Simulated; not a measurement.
**RbBr: response to strain, displacements and fields**

The task, for RbBr: relax the cell, relax to small forces and stress, get the zone-centre modes and get the elastic tensor.

The COD entry's cell or inner coordinates are ideal or old and differ from later refinements, so a difference from it is no clean test against experiment.

Method: DFT LDA, scalar-relativistic, plane waves, PAW.

**The experiment to reproduce.**

A printed reference work, textbook reports, for a bulk crystal of RbBr: lattice constant a 6.889 Å.

How close the calculation comes is told below.

## 1. The system as given

Symmetry: Fm-3m, No. 225, cubic system. Conventional cell: a = 6.854 Å, b = 6.854 Å, c = 6.854 Å, α = 90.00°, β = 90.00°, γ = 90.00°. Rb (site symmetry m-3m) has 6 Br at 3.43 Å as nearest neighbours. Around Br (site symmetry m-3m) lie 6 Rb at 3.43 Å.

Coordinates:

```
Rb Br
1.0
     0.00000    3.42700    3.42700
     3.42700    0.00000    3.42700
     3.42700    3.42700    0.00000
Rb Br
1 1
Cartesian
  0.0000 0.0000 0.0000
  3.4270 3.4270 3.4270
```

Source of the structure: the Crystallography Open Database.

## 2. A first look at the start

Input file input.yaml:

```yaml
crystal:
  lattice:
    - [0.0, 3.427, 3.427]
    - [3.427, 0.0, 3.427]
    - [3.427, 3.427, 0.0]
  atoms:
    - { symbol: Rb, position: [0.0, 0.0, 0.0] }
    - { symbol: Br, position: [0.5, 0.5, 0.5] }
basis:
  ecutwfc: 420
kpoints:
  mp_grid: { grid: [4, 4, 4] }
hamiltonian:
  xc: lda
scf:
  occupations: { method: gaussian, width: 0.1 }
output:
  forces: true
  stress: true
  eigenvalues: true
```

Run with:

```bash
$ dft run input.yaml --threads 2 --pin off --max-ram 5120MiB --backend cpu --events-out ev --progress --plain --runs-dir out
```

What it wrote (excerpt; [...] marks lines left out):

```text
[...]
SCF converged after 6 iterations
Free energy (F): -5868.099781 eV
[...]
E sigma→0 (E₀):  -5868.099781 eV
Fermi energy:    2.904278 eV
[...]
--- Forces (eV/Å), atoms counted from 1 ---
  atom   1  Rb    -0.00000000     0.00000000    -0.00000000
  atom   2  Br     0.00000000    -0.00000000     0.00000000
[...]
--- Stress (GPa, compression-positive) ---
       -1.226867       0.000000      -0.000000
       -0.000000      -1.226867      -0.000000
       -0.000000      -0.000000      -1.226867
  P = ⅓ Tr σ = -1.2269 GPa (-12.269 kbar)
--- Band table (eV; the first three rows and the last of 8) ---
  k-point 0: bands = ["-23.4219", "-11.3247", "-7.4940", "-7.4940", "-7.4940", "0.9283", "0.9283", "0.9283", "4.8775", "7.9692", "7.9692", "7.9692"]
[...]
```

Run time: 1.7 s. Hardware: 2 threads of Arm Neoverse V2, shared host; peak memory 0.31 GiB.

The probe gives pressure -1.2 GPa, largest force 0.00 eV/Å, gap on this mesh 3.95 eV. The gap decides the next run's mesh: 6×6×6 points and a smearing of 0.02 eV.

## 3. Full relaxation

input.yaml: that of step 2 with these lines changed.

```diff
@@ -11,3 +11,3 @@
 kpoints:
-  mp_grid: { grid: [4, 4, 4] }
+  mp_grid: { grid: [6, 6, 6] }
 hamiltonian:
@@ -15,3 +15,3 @@
 scf:
-  occupations: { method: gaussian, width: 0.1 }
+  occupations: { method: gaussian, width: 0.02 }
 output:
@@ -20 +20,6 @@
   eigenvalues: true
+relax:
+  adjacent_minimum: "off"
+  f_tol: 0.005
+  max_steps: 80
+  cell: { stress_tol: 0.05 }
```

Run with:

```bash
$ dft run input.yaml --threads 2 --pin off --max-ram 5120MiB --backend cpu --events-out ev --progress --plain --runs-dir out
```

What it wrote:

```text
Warning: RAYON_NUM_THREADS=2 ignored (pool sized by the plan → 2); use --threads N
Engine: dft, aarch64-unknown-linux-gnu
Pseudopotentials: kind: paw
Pseudopotential: Rb, paw, valence charge 9, recommended cutoff 420 eV (normal), Rb.paw
Pseudopotential: Br, paw, valence charge 7, recommended cutoff 420 eV (normal), Br.paw
Functional definition: SPW92
  exchange = slater_x
  correlation = pw_c
Crystal: 2 atoms, lattice volume = 80.496 Å³
Basis set: ecut = 420 eV, 1591 PW (Γ)
Bands: 12, of which v1, the nominal top of the filled ones, is band 8 counted from 1 (7 counted from 0)
Symmetry: 48 space group operations
Space group: Fm-3m (ITA 225), of the structure as read, at distance tolerance 4.3e-5 Å
k-points: 16 of 216
Non-local potential: Rb, projectors of the file, l = 0: 3, l = 1: 2, l = 2: 2
Non-local potential: Br, projectors of the file, l = 0: 2, l = 1: 2, l = 2: 2
PAW form: soft (Blöchl's): semilocal exchange-correlation on the pseudo side does not see the compensation charge
PAW frozen core: Rb, regenerated for the run's functional, and the local potential with it (the file was generated under x = pbe(κ = 0.804, μ = 0.2195149727645171), c = pbe(β = 0.06672455060314922))
PAW frozen core: Br, regenerated for the run's functional, and the local potential with it (the file was generated under x = pbe(κ = 0.804, μ = 0.2195149727645171), c = pbe(β = 0.06672455060314922))
PAW one-centre angular grid: Rb, 110 points (default); XC on 64 Gauss nodes
PAW one-centre angular grid: Br, 110 points (default); XC on 64 Gauss nodes
Initial density: superposition of atomic densities (neutral atoms: chi_scale 0, normalization atom), corrected by the library's trained network
Initial wavefunctions: pseudopotential atomic-orbital guess
Functional: x = slater, c = lda
SCF iter   1: F=—  HF=-5868.102120 eV  |F-HF|=—  |Δ(HF+E_count)|=         —  Δρ=3.98e-3  dr2=8.93e-3  ethr=1.77e-3  ⟨swp⟩=7.8  Hψ=1379  notcnv=0
preconditioner: auto → none  [insulator: Δε(μ)=3.902 eV  Ē_g=13.044 eV  σ=0.020 eV  W_gap=1.00  n_scr=14 (ndim 8)  ℏωp=15.5 eV  f_vac=0.082  D(μ)=0.00/eV (n_scr^D=0)  ε∞_Penn≈2.4]
SCF iter   2: F=—  HF=-5868.100439 eV  |F-HF|=—  |Δ(HF+E_count)|=   1.68e-3  Δρ=1.94e-3  dr2=1.55e-3  ethr=5.58e-5  ⟨swp⟩=2.8  Hψ=412  notcnv=0
SCF iter   3: F=—  HF=-5868.100189 eV  |F-HF|=—  |Δ(HF+E_count)|=   2.50e-4  Δρ=3.65e-4  dr2=1.74e-4  ethr=9.68e-6  ⟨swp⟩=2.2  Hψ=305  notcnv=0
SCF iter   4: F=—  HF=-5868.100140 eV  |F-HF|=—  |Δ(HF+E_count)|=   4.89e-5  Δρ=3.50e-5  dr2=6.49e-7  ethr=1.08e-6  ⟨swp⟩=2.1  Hψ=242  notcnv=0
SCF iter   5: F=—  HF=-5868.100143 eV  |F-HF|=—  |Δ(HF+E_count)|=   2.95e-6  Δρ=1.06e-5  dr2=2.48e-8  ethr=4.06e-9  ⟨swp⟩=2.1  Hψ=321  notcnv=0
SCF iter   6: F=-5868.100143 eV  HF=-5868.100143 eV  |F-HF|=4.58e-10  |Δ(HF+E_count)|=   2.47e-9  Δρ=9.79e-7  dr2=6.42e-10  ethr=1.55e-10  ⟨swp⟩=3.1  Hψ=801  notcnv=0
SCF 1 converged in 6 iterations: F = -5868.100143 eV  dr2 = 6.42e-10
relax step   1: F+E_penalty+E_count = -5868.10014319 eV  Δ(F+E_penalty+E_count) = +0.000e0 eV  max|allowed force component| = 1.085e-29 eV/Å  Δτ_max = 0.0000 Å  P = -1.230 GPa  Ω = 80.496 Å³  (6 SCF iters, dr2 threshold 1.00e-7 eV, accepted)
Crystal: 2 atoms, lattice volume = 77.398 Å³
Basis set: ecut = 420 eV, 1459 PW (Γ)
Initial density: handed on by an earlier stage of this run
Initial wavefunctions: those handed on with the density
iter 1 solved again at ethr=4.74e-6 eV; its pass at ethr=3.10e-3 eV (dr2=7.58e-4 eV) is discarded
SCF iter   1: F=—  HF=-5868.119789 eV  |F-HF|=—  |Δ(HF+E_count)|=         —  Δρ=6.45e-4  dr2=9.09e-4  ethr=4.74e-6  ⟨swp⟩=3.2  Hψ=1613  notcnv=0
preconditioner: auto → none  [insulator: Δε(μ)=4.018 eV  Ē_g=13.141 eV  σ=0.020 eV  W_gap=1.00  n_scr=14 (ndim 8)  ℏωp=15.8 eV  f_vac=0.051  D(μ)=0.00/eV (n_scr^D=0)  ε∞_Penn≈2.4]
SCF iter   2: F=—  HF=-5868.119415 eV  |F-HF|=—  |Δ(HF+E_count)|=   3.74e-4  Δρ=3.36e-4  dr2=8.58e-5  ethr=4.74e-6  ⟨swp⟩=2.2  Hψ=326  notcnv=0
SCF iter   3: F=—  HF=-5868.119395 eV  |F-HF|=—  |Δ(HF+E_count)|=   1.96e-5  Δρ=1.22e-4  dr2=1.27e-5  ethr=5.36e-7  ⟨swp⟩=2.1  Hψ=296  notcnv=0
SCF iter   4: F=—  HF=-5868.119395 eV  |F-HF|=—  |Δ(HF+E_count)|=   8.36e-7  Δρ=1.79e-5  dr2=3.25e-7  ethr=7.93e-8  ⟨swp⟩=2.1  Hψ=283  notcnv=0
SCF iter   5: F=-5868.119395 eV  HF=-5868.119395 eV  |F-HF|=5.54e-9  |Δ(HF+E_count)|=   4.43e-8  Δρ=3.63e-6  dr2=7.80e-9  ethr=1.25e-9  ⟨swp⟩=6.4  Hψ=959  notcnv=0
SCF 2 converged in 5 iterations: F = -5868.119395 eV  dr2 = 7.80e-9
relax step   2: F+E_penalty+E_count = -5868.11939462 eV  Δ(F+E_penalty+E_count) = -1.925e-2 eV  max|allowed force component| = 2.044e-29 eV/Å  Δτ_max = 0.0000 Å  P = -0.715 GPa  Ω = 77.398 Å³  energy of the carried Pulay correction = +2.340e-4 eV  (5 SCF iters, dr2 threshold 2.00e-7 eV, accepted)
Crystal: 2 atoms, lattice volume = 73.469 Å³
iter 1 solved again at ethr=8.17e-6 eV; its pass at ethr=3.10e-3 eV (dr2=1.31e-3 eV) is discarded
SCF iter   1: F=—  HF=-5868.127659 eV  |F-HF|=—  |Δ(HF+E_count)|=         —  Δρ=8.34e-4  dr2=1.37e-3  ethr=8.17e-6  ⟨swp⟩=2.3  Hψ=1644  notcnv=0
preconditioner: auto → none  [insulator: Δε(μ)=4.150 eV  Ē_g=13.254 eV  σ=0.020 eV  W_gap=1.00  n_scr=14 (ndim 8)  ℏωp=16.2 eV  f_vac=0.037  D(μ)=0.00/eV (n_scr^D=0)  ε∞_Penn≈2.5]
SCF iter   2: F=—  HF=-5868.127092 eV  |F-HF|=—  |Δ(HF+E_count)|=   5.67e-4  Δρ=4.28e-4  dr2=1.31e-4  ethr=8.17e-6  ⟨swp⟩=2.7  Hψ=360  notcnv=0
SCF iter   3: F=—  HF=-5868.127069 eV  |F-HF|=—  |Δ(HF+E_count)|=   2.34e-5  Δρ=1.59e-4  dr2=1.93e-5  ethr=8.19e-7  ⟨swp⟩=2.4  Hψ=293  notcnv=0
SCF iter   4: F=—  HF=-5868.127068 eV  |F-HF|=—  |Δ(HF+E_count)|=   8.81e-7  Δρ=2.51e-5  dr2=6.20e-7  ethr=1.21e-7  ⟨swp⟩=1.9  Hψ=274  notcnv=0
SCF iter   5: F=-5868.127068 eV  HF=-5868.127068 eV  |F-HF|=8.36e-9  |Δ(HF+E_count)|=   3.08e-8  Δρ=4.69e-6  dr2=1.19e-8  ethr=1.25e-9  ⟨swp⟩=6.2  Hψ=987  notcnv=0
SCF 3 converged in 5 iterations: F = -5868.127068 eV  dr2 = 1.19e-8
relax step   3: F+E_penalty+E_count = -5868.12706803 eV  Δ(F+E_penalty+E_count) = -7.673e-3 eV  max|allowed force component| = 3.928e-30 eV/Å  Δτ_max = 0.0000 Å  P = +0.163 GPa  Ω = 73.469 Å³  energy of the carried Pulay correction = +5.445e-4 eV  (5 SCF iters, dr2 threshold 2.00e-7 eV, accepted)
Crystal: 2 atoms, lattice volume = 74.167 Å³
iter 1 solved again at ethr=4.06e-7 eV; its pass at ethr=3.10e-3 eV (dr2=6.50e-5 eV) is discarded
SCF iter   1: F=—  HF=-5868.127350 eV  |F-HF|=—  |Δ(HF+E_count)|=         —  Δρ=1.49e-4  dr2=4.41e-5  ethr=4.06e-7  ⟨swp⟩=3.2  Hψ=1546  notcnv=0
preconditioner: auto → none  [insulator: Δε(μ)=4.161 eV  Ē_g=13.232 eV  σ=0.020 eV  W_gap=1.00  n_scr=14 (ndim 8)  ℏωp=16.1 eV  f_vac=0.048  D(μ)=0.00/eV (n_scr^D=0)  ε∞_Penn≈2.5]
SCF iter   2: F=—  HF=-5868.127331 eV  |F-HF|=—  |Δ(HF+E_count)|=   1.85e-5  Δρ=7.72e-5  dr2=4.33e-6  ethr=2.75e-7  ⟨swp⟩=2.1  Hψ=286  notcnv=0
SCF iter   3: F=—  HF=-5868.127330 eV  |F-HF|=—  |Δ(HF+E_count)|=   9.20e-7  Δρ=2.81e-5  dr2=6.21e-7  ethr=2.70e-8  ⟨swp⟩=2.6  Hψ=297  notcnv=0
SCF iter   4: F=-5868.127330 eV  HF=-5868.127330 eV  |F-HF|=4.73e-9  |Δ(HF+E_count)|=   4.73e-8  Δρ=4.62e-6  dr2=2.09e-8  ethr=4.14e-10  ⟨swp⟩=4.4  Hψ=1022  notcnv=0
SCF 4 converged in 4 iterations: F = -5868.127330 eV  dr2 = 2.09e-8
relax step   4: F+E_penalty+E_count = -5868.12733012 eV  Δ(F+E_penalty+E_count) = -2.621e-4 eV  max|allowed force component| = 5.818e-30 eV/Å  Δτ_max = 0.0000 Å  P = -0.015 GPa  Ω = 74.167 Å³  energy of the carried Pulay correction = +4.882e-4 eV  (4 SCF iters, dr2 threshold 6.63e-8 eV, accepted)
Initial wavefunctions: pseudopotential atomic-orbital guess (no wavefunctions were taken with the density)
iter 1 solved again at ethr=7.56e-7 eV; its pass at ethr=3.10e-3 eV (dr2=1.21e-4 eV) is discarded
SCF iter   1: F=—  HF=-5868.126832 eV  |F-HF|=—  |Δ(HF+E_count)|=         —  Δρ=6.19e-5  dr2=3.89e-7  ethr=7.56e-7  ⟨swp⟩=3.5  Hψ=1942  notcnv=0
preconditioner: auto → none  [insulator: Δε(μ)=4.156 eV  Ē_g=13.232 eV  σ=0.020 eV  W_gap=1.00  n_scr=14 (ndim 8)  ℏωp=16.1 eV  f_vac=0.044  D(μ)=0.00/eV (n_scr^D=0)  ε∞_Penn≈2.5]
SCF iter   2: F=—  HF=-5868.126829 eV  |F-HF|=—  |Δ(HF+E_count)|=   2.83e-6  Δρ=3.02e-5  dr2=9.00e-8  ethr=2.43e-9  ⟨swp⟩=2.9  Hψ=356  notcnv=0
SCF iter   3: F=—  HF=-5868.126829 eV  |F-HF|=—  |Δ(HF+E_count)|=   7.28e-8  Δρ=2.40e-6  dr2=4.77e-9  ethr=5.62e-10  ⟨swp⟩=2.2  Hψ=308  notcnv=0
SCF iter   4: F=—  HF=-5868.126829 eV  |F-HF|=—  |Δ(HF+E_count)|=   1.61e-9  Δρ=6.22e-7  dr2=7.93e-11  ethr=2.98e-11  ⟨swp⟩=2.1  Hψ=265  notcnv=0
SCF iter   5: F=-5868.126829 eV  HF=-5868.126829 eV  |F-HF|=1.82e-12  |Δ(HF+E_count)|=    0.00e0  Δρ=8.45e-8  dr2=2.83e-12  ethr=1.00e-12  ⟨swp⟩=7.4  Hψ=1029  notcnv=0
SCF 5 converged in 5 iterations: F = -5868.126829 eV  dr2 = 2.83e-12
relax step   5: F+E_penalty+E_count = -5868.12682877 eV  Δ(F+E_penalty+E_count) = +5.013e-4 eV  max|allowed force component| = 2.071e-30 eV/Å  Δτ_max = 0.0000 Å  P = -0.015 GPa  Ω = 74.167 Å³  stress off target by 1.49e-2 GPa  SCF on the basis re-selected at this cell (its energy is not comparable with the rows above)  (5 SCF iters)
basis re-selected at this cell: Δ(F+E_penalty+E_count) = +5.013e-4 eV, ΔP = +0.000 GPa vs the last step (what re-selecting the basis moved, of the pressure what is left beyond the Pulay correction that the steps carried, after the strain that the cell walked since its last selection, with what the two solves' SCF thresholds leave and, on support functions, any second-order correction that the steps lacked; it is no measure of the basis error at this ecutwfc). The dense FFT grid was sized anew with the basis: this SCF ran on 32×32×32 points, the steps before it on 36×36×36, so part of this shift can come from that change (see relax.cell in the input reference). This SCF's stress stands 1.49e-2 GPa from its target on what of the cell is left free (relax.cell.stress_tol is 5.00e-2 GPa) and its largest allowed force component is 2.07e-30 eV/Å (relax.f_tol is 5.00e-3 eV/Å): within both
SCF converged after 5 iterations
Free energy (F): -5868.126829 eV
Harris-Foulkes:  -5868.126829 eV  (|F-HF|=1.82e-12)
Internal energy: -5868.126829 eV  (E = F + TS)
E sigma→0 (E₀):  -5868.126829 eV
Fermi energy:    3.590513 eV
--- Per-component energies (eV) ---
  E_band       = -101.673452
  E_kinetic    = 328.475435
  E_local      = -773.242965  (includes V_loc(G=0)·N_el)
  E_nonlocal   = 249.281333
  E_hartree    = 194.280772
  E_xc         = -391.482540
  E_vxc        = -242.758703  (∫ρ·V_xc dr)
  E_paw        = -4684.260604  (= ΣΔE_a)
  E_vpaw       = -51.990070  (= ΣTr[D̂ρ^β])
  E_aug_tail   = -0.000002  (compensation charges beyond the density's cutoff)
  E_ewald      = -791.656028
  E_core_change = 0.477770  (= ΣΔE_core)
  E_smearing   = -0.000000  (= −TS)
  E_closure    = -0.000000  (closes the sum)
  Σ components = -5868.126829   (vs F -5868.126829, Δ=0.00e0)
--- Forces (eV/Å), atoms counted from 1 ---
  atom   1  Rb    -0.00000000    -0.00000000     0.00000000
  atom   2  Br     0.00000000    -0.00000000    -0.00000000
  max |Σ_I F_I| component: 3.22e-30 eV/Å
--- Stress (GPa, compression-positive) ---
       -0.014867      -0.000000      -0.000000
       -0.000000      -0.014867      -0.000000
       -0.000000      -0.000000      -0.014867
  P = ⅓ Tr σ = -0.0149 GPa (-0.149 kbar)
--- Band table (eV; the first three rows and the last of 16) ---
  k-point 0: bands = ["-22.6820", "-10.8293", "-6.7631", "-6.7631", "-6.7631", "1.5125", "1.5125", "1.5125", "5.6684", "8.5597", "8.5597", "8.5597"]
  k-point 1: bands = ["-22.6781", "-10.8457", "-6.7655", "-6.7655", "-6.7462", "1.1285", "1.3891", "1.3891", "6.3938", "8.4113", "8.9185", "8.9185"]
  k-point 2: bands = ["-22.6703", "-10.8781", "-6.7702", "-6.7702", "-6.7126", "0.5435", "1.1621", "1.1621", "7.6777", "8.6781", "9.9204", "9.9204"]
  k-point 15: bands = ["-22.6620", "-10.7926", "-6.9937", "-6.9109", "-6.7691", "1.0061", "1.0574", "1.2235", "7.5058", "9.3805", "9.4221", "10.5590"]
--- Relaxed structure (4 steps of the walk, 4 accepted, 1 SCFs on fresh bases) ---
  F+E_penalty+E_count = -5868.12682877 eV   max|allowed force component| = 2.071e-30 eV/Å   (the final SCF, on the basis selected at the relaxed cell)
  cell:  # Å, volume = 74.1667 Å³
    - [-7.3882894476986025e-34, 3.3347226560469787, 3.3347226560469787]
    - [3.3347226560469787, 3.312050095624598e-33, 3.3347226560469787]
    - [3.3347226560469787, 3.3347226560469787, 2.3694062695389143e-33]
  atoms:
    - { symbol: Rb, position: [4.683226204874942e-36, -5.268629480550198e-36, -5.2686294805565856e-36] }
    - { symbol: Br, position: [0.5, 0.5, 0.5] }
```

It took 3.2 s on 2 threads of Arm Neoverse V2, shared host; peak memory 0.34 GiB.

Step by step:

| step | energy from step 1 (eV/cell) | largest force component (eV/Å) | pressure (GPa) | volume (Å³) |
| --- | --- | --- | --- | --- |
| 1 | 0.0000 | 0.0000 | -1.23 | 80.50 |
| 2 | -0.0193 | 0.0000 | -0.72 | 77.40 |
| 3 | -0.0269 | 0.0000 | 0.16 | 73.47 |
| 4 | -0.0272 | 0.0000 | -0.01 | 74.17 |
| 5 | -0.0267 | 0.0000 | -0.01 | 74.17 |

Step 1 is the start. Step 5 repeats the geometry before it on a plane-wave basis chosen anew for that cell, so its energy need not be comparable with the rows above.

Lengths and angles in the start's conventional setting:

|  | before | after | change |
| --- | --- | --- | --- |
| a (Å) | 6.854 | 6.669 | -2.7 % |
| b (Å) | 6.854 | 6.669 | -2.7 % |
| c (Å) | 6.854 | 6.669 | -2.7 % |
| volume (Å³/atom) | 40.25 | 37.08 | -7.9 % |
| shortest distance (Å) | 3.427 | 3.335 | -2.7 % |
| space group (0.01 Å) | Fm-3m | Fm-3m | same |

Forces and stress were held to the start's 48 operations: a distortion of lower symmetry was not tested.

## 4. Tight relaxation for the response runs

Response functions are second derivatives at a minimum, so forces and stress are first brought close to zero on the mesh and occupations that the response runs use.

Input file input.yaml:

```yaml
crystal:
  lattice:
    - [0.0, 3.334722656, 3.334722656]
    - [3.334722656, 0.0, 3.334722656]
    - [3.334722656, 3.334722656, 0.0]
  atoms:
    - { symbol: Rb, position: [0.0, 0.0, 0.0] }
    - { symbol: Br, position: [0.5, 0.5, 0.5] }
basis:
  ecutwfc: 420
kpoints:
  mp_grid: { grid: [6, 6, 6] }
hamiltonian:
  xc: lda
scf:
  occupations: { method: fixed }
output:
  forces: true
  stress: true
  eigenvalues: true
relax:
  adjacent_minimum: "off"
  f_tol: 0.001
  max_steps: 60
  cell: { stress_tol: 0.01 }
```

Run with:

```bash
$ dft run input.yaml --threads 2 --pin off --max-ram 5120MiB --backend cpu --events-out ev --progress --plain --runs-dir out
```

What it wrote (excerpt; [...] marks lines left out):

```text
Warning: RAYON_NUM_THREADS=2 ignored (pool sized by the plan → 2); use --threads N
[...]
[... 4 set-up lines as earlier in the session ...]
[...]
Crystal: 2 atoms, lattice volume = 74.167 Å³
Basis set: ecut = 420 eV, 1459 PW (Γ)
Bands: 12, of which v1, the nominal top of the filled ones, is band 8 counted from 1 (7 counted from 0)
[... 1 set-up line as earlier in the session ...]
Space group: Fm-3m (ITA 225), of the structure as read, at distance tolerance 4.2e-5 Å
k-points: 16 of 216
[...]
SCF iter   1: F=—  HF=-5868.128494 eV  |F-HF|=—  |Δ(HF+E_count)|=         —  Δρ=4.14e-3  dr2=8.50e-3  ethr=1.77e-3  ⟨swp⟩=6.1  Hψ=1112  notcnv=0  defer=28
[...]
  atom   2  Br     0.00000000    -0.00000000    -0.00000000
[...]
--- Stress (GPa, compression-positive) ---
       -0.006454      -0.000000      -0.000000
        0.000000      -0.006454      -0.000000
       -0.000000      -0.000000      -0.006454
  P = ⅓ Tr σ = -0.0065 GPa (-0.065 kbar)
--- Band table (eV; the first three rows and the last of 16) ---
  k-point 0: bands = ["-22.6777", "-10.8264", "-6.7589", "-6.7589", "-6.7589", "1.5160", "1.5160", "1.5160", "5.6731", "8.5632", "8.5632", "8.5632"]
[...]
--- Relaxed structure (2 steps of the walk, 2 accepted, 1 SCFs on fresh bases) ---
  F+E_penalty+E_count = -5868.12683371 eV   max|allowed force component| = 4.569e-30 eV/Å   (the final SCF, on the basis selected at the relaxed cell)
  cell:  # Å, volume = 74.1327 Å³
    - [7.04171209795992e-40, 3.334211915056966, 3.334211915056966]
    - [3.334211915056966, 0.0, 3.334211915056966]
    - [3.334211915056966, 3.334211915056966, -5.095301615774611e-35]
  atoms:
    - { symbol: Rb, position: [7.050027675958472e-39, -3.290012915447288e-38, -5.64002214076678e-38] }
    - { symbol: Br, position: [0.5, 0.5, 0.5] }
```

Run time: 1.9 s. Hardware: 2 threads of Arm Neoverse V2, shared host; peak memory 0.31 GiB.

Relaxation path:

```
step  energy from step 1 (eV/cell)  largest force component (eV/Å)  pressure (GPa)  volume (Å³)
   1                        0.0000                          0.0000           -0.01        74.17
   2                        0.0000                          0.0000           -0.01        74.13
   3                        0.0000                          0.0000           -0.01        74.13
```

Step 1 is the start. Step 3 repeats the geometry before it on a plane-wave basis chosen anew for that cell, so its energy need not be comparable with the rows above.

Lengths and angles in the start's conventional setting:

|  | before | after | change |
| --- | --- | --- | --- |
| a (Å) | 6.669 | 6.668 | 0.0 % |
| b (Å) | 6.669 | 6.668 | 0.0 % |
| c (Å) | 6.669 | 6.668 | 0.0 % |
| volume (Å³/atom) | 37.08 | 37.07 | 0.0 % |
| shortest distance (Å) | 3.335 | 3.334 | 0.0 % |
| space group (0.01 Å) | Fm-3m | Fm-3m | same |

Forces and stress were held to the start's 48 operations: a distortion of lower symmetry was not tested.

(Part 1 of 2 ends here.)
